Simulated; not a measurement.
**SF₂: ionisation energy by level of theory**

Aim: the vertical ionisation energy of SF₂, as cation minus neutral at the neutral's geometry, on several levels, and how well −ε(HOMO) stands in for it.

The runs use an electronic-structure code, Gaussian basis; unrestricted cation, the program's frozen cores in correlated methods.

The runs, in order: UKS PBE-D4/def2-TZVPP; UKS r2SCAN-D4/def2-TZVPP; UKS PBE0-D4/def2-TZVPP; UKS B3LYP-D4/def2-TZVPP; UKS wB97X-V/def2-TZVPP; UKS wB97M-V/def2-TZVPP; UKS B2PLYP/def2-TZVPP; UHF-CCSD(T)/def2-TZVPP; UHF-CCSD(T)/def2-QZVPP; extrapolation to the limit; then −ε(HOMO) from the neutral's earlier runs with LDA (SPW92), PBE-D4, revPBE-D4, BLYP-D4, r2SCAN-D4, B97M-V, PBE0-D4, B3LYP-D4, r2SCANh-D4, r2SCAN0-D4, HSE06-D4, BHLYP-D4, CAM-B3LYP-D4, LC-ωPBE, ωB97X-V, ωB97M-V.

## (1) The relaxed structure

The geometry comes from an earlier relaxation with PBE0-D4 in a triple-zeta def2 set; it is a stationary point.

SMILES `FSF`, 3 atoms, charge 0, spin multiplicity 1.

Atoms are counted from 1 here; the program's logs count them from 0.

Bond lengths: F1–S2 1.590 Å, S2–F3 1.590 Å. Angles: F1–S2–F3 98.6°.

As a file:

```mol
F2S
  3D, bonds by distance, orders not assigned

  3  2  0  0  0  0  0  0  0  0999 V2000
    0.4402    1.1162    0.3654 F   0  0
   -0.6021    0.1266   -0.3153 S   0  0
    0.1619   -1.2428   -0.0501 F   0  0
  1  2  8  0
  2  3  8  0
M  END
```

## (2) Cation, UKS PBE-D4/def2-TZVPP

in.yaml reads:

```yaml
crystal:
  periodic: [false, false, false]
  atoms:
    - {symbol: F, position_ang: [0.440191, 1.116202, 0.365400]}
    - {symbol: S, position_ang: [-0.602129, 0.126565, -0.315329]}
    - {symbol: F, position_ang: [0.161939, -1.242757, -0.050071]}
basis:
  gaussian: {orbitals: def2-TZVPP}
total_charge: 1
magnetization: {spin_polarized: true, initial_magnetization: 1}
hamiltonian: {xc: pbe, dispersion: d4}
```

On the command line:

```bash
dft run in.yaml --threads 4 --pin off --events-out ev --progress --plain --max-ram 10444MiB
```

Further steps of the session: Cation, UKS r2SCAN-D4/def2-TZVPP; Cation, UKS PBE0-D4/def2-TZVPP; Cation, UKS B3LYP-D4/def2-TZVPP; Cation, UKS wB97X-V/def2-TZVPP; Cation, UKS wB97M-V/def2-TZVPP; Cation, UKS B2PLYP (frozen core)/def2-TZVPP; Cation, UHF-CCSD(T)/def2-TZVPP; Cation, UHF-CCSD(T)/def2-QZVPP.

Before running them: what should the planned runs give, taken together? Wanted: ionisation energy, CCSD(T)/CBS; nearest functional by difference; nearest −ε(HOMO); −ε(HOMO) of PBE; T1 of the cation.

**Answer**, as computed:

| quantity | value |
| --- | --- |
| ionisation energy, CCSD(T)/CBS | 10.38 eV |
| nearest functional by difference | ωB97X-V (-0.18 eV) |
| nearest −ε(HOMO) | LC-ωPBE (-0.34 eV) |
| −ε(HOMO) of PBE | 5.65 eV |
| T1 of the cation | 0.025 |

By cation minus neutral, the functionals miss by 0.54 eV at most. −ε(HOMO) of PBE misses by 4.7 eV, since self-interaction lifts the level. Among orbital estimates LC-ωPBE comes nearest. Hartree-Fock falls 0.79 eV short, as the neutral has more correlation energy than the cation. The cation may have settled in a state other than its lowest; no search over hole states beyond the program's own was made.

**Sources of the measured values.**

Sulfur difluoride (SF$_2$), free molecule

Sulfur difluoride is a bent triatomic molecule with a singlet ground state, $\tilde{X}\,^1A_1$ [5]. The data below refer to the gas, except for one set of vibrational frequencies measured in a matrix.

Microwave spectroscopy gives an S–F bond length of $1.5921$ Å and an F–S–F angle of $98.20^\circ$, as compiled in a reference work [2]. A second compilation lists $158.8$ pm and $98^\circ$ [1]. The two lengths differ by about $0.4$ pm, while the angles agree to the nearest degree.

The electric dipole moment is tabulated as $3.50 \times 10^{-30}$ C m [3] and as $1.05$ D [4], which are the same value to the precision quoted.

For the vibrational fundamentals of the ground state, a compilation of gas-phase spectroscopy gives $840$ cm$^{-1}$ for the symmetric stretch $\nu_1$, $357$ cm$^{-1}$ for the bend $\nu_2$ and $809$ cm$^{-1}$ for the antisymmetric stretch $\nu_3$ [7]. Later high-resolution work on the gas places $\nu_3$ a few wavenumbers higher. Compiled values for the matrix-isolated molecule are $825.4$, $357.5$ and $799.2$ cm$^{-1}$ in the same order [6]. The matrix values of the two stretches are thus lower by about $15$ and $10$ cm$^{-1}$, whereas the bend is almost unchanged. Anharmonicity puts the observed stretching fundamentals below the corresponding harmonic frequencies, by roughly $10$ cm$^{-1}$.

Three $5p$ Rydberg states have been observed by mass-selective (3+1) resonance-enhanced multiphoton ionization of $^{32}$SF$_2$, made by a pulsed discharge through SF$_6$ and argon in a molecular beam [5]. Their 0–0 band origins, given as three-photon energies above the vibrationless level of the ground state, are $71837$ cm$^{-1}$ for $\tilde{K}(5p_1)$, $72134$ cm$^{-1}$ for $\tilde{L}(5p_2)$ and $72336$ cm$^{-1}$ for $\tilde{M}(5p_3)$ [5]. These are energies between vibrational levels, and neither vertical excitation energies nor maxima of one-photon absorption. The symmetric S–F stretch, read from the band intervals of each progression, is $915$ cm$^{-1}$ in $\tilde{K}$, $912$ cm$^{-1}$ in $\tilde{L}$ and $926$ cm$^{-1}$ in $\tilde{M}$ [5]. These three frequencies describe the excited states and are to be compared with calculations on those states, not on the ground state.

Sources

[1] a printed reference work, on bonding and geometry of period 3 fluorides
[2] a printed reference work, on gas-phase molecular structures of inorganic molecules
[3] a printed reference work, on dipole and quadrupole moments of gas molecules
[4] a printed reference work, on electric dipole moments of small molecules
[5] "Observation of the 5p Rydberg states of sulfur difluoride radical by resonance-enhanced multiphoton ionization spectroscopy" (2008, arXiv:0808.1200)
[6] a printed reference work, on vibrational frequencies of triatomic metal halide molecules
[7] a printed reference work, on vibrational frequencies of triatomic metal halides

Cost: 28 of the runs behind this (inputs of 3 atoms) took 0.25 to 15 s of wall time each (median 0.78 s), on 4 threads of Intel Xeon Platinum 8375C. For example: revPBE-D4/def2-TZVPP single point, 0.35 s; B3LYP-D4/def2-TZVPP single point, 0.55 s; PBE0-D4/def2-TZVPP, 0.75 s; wB97X-V/def2-TZVPP single point, 0.95 s; CCSD(T)/def2-TZVPP single point, 1.3 s; CCSD(T)/def2-QZVPP, 15 s. The times give a sense of scale, and aren't a controlled comparison. The hosts were shared, so the times are rough. The program was a development build.
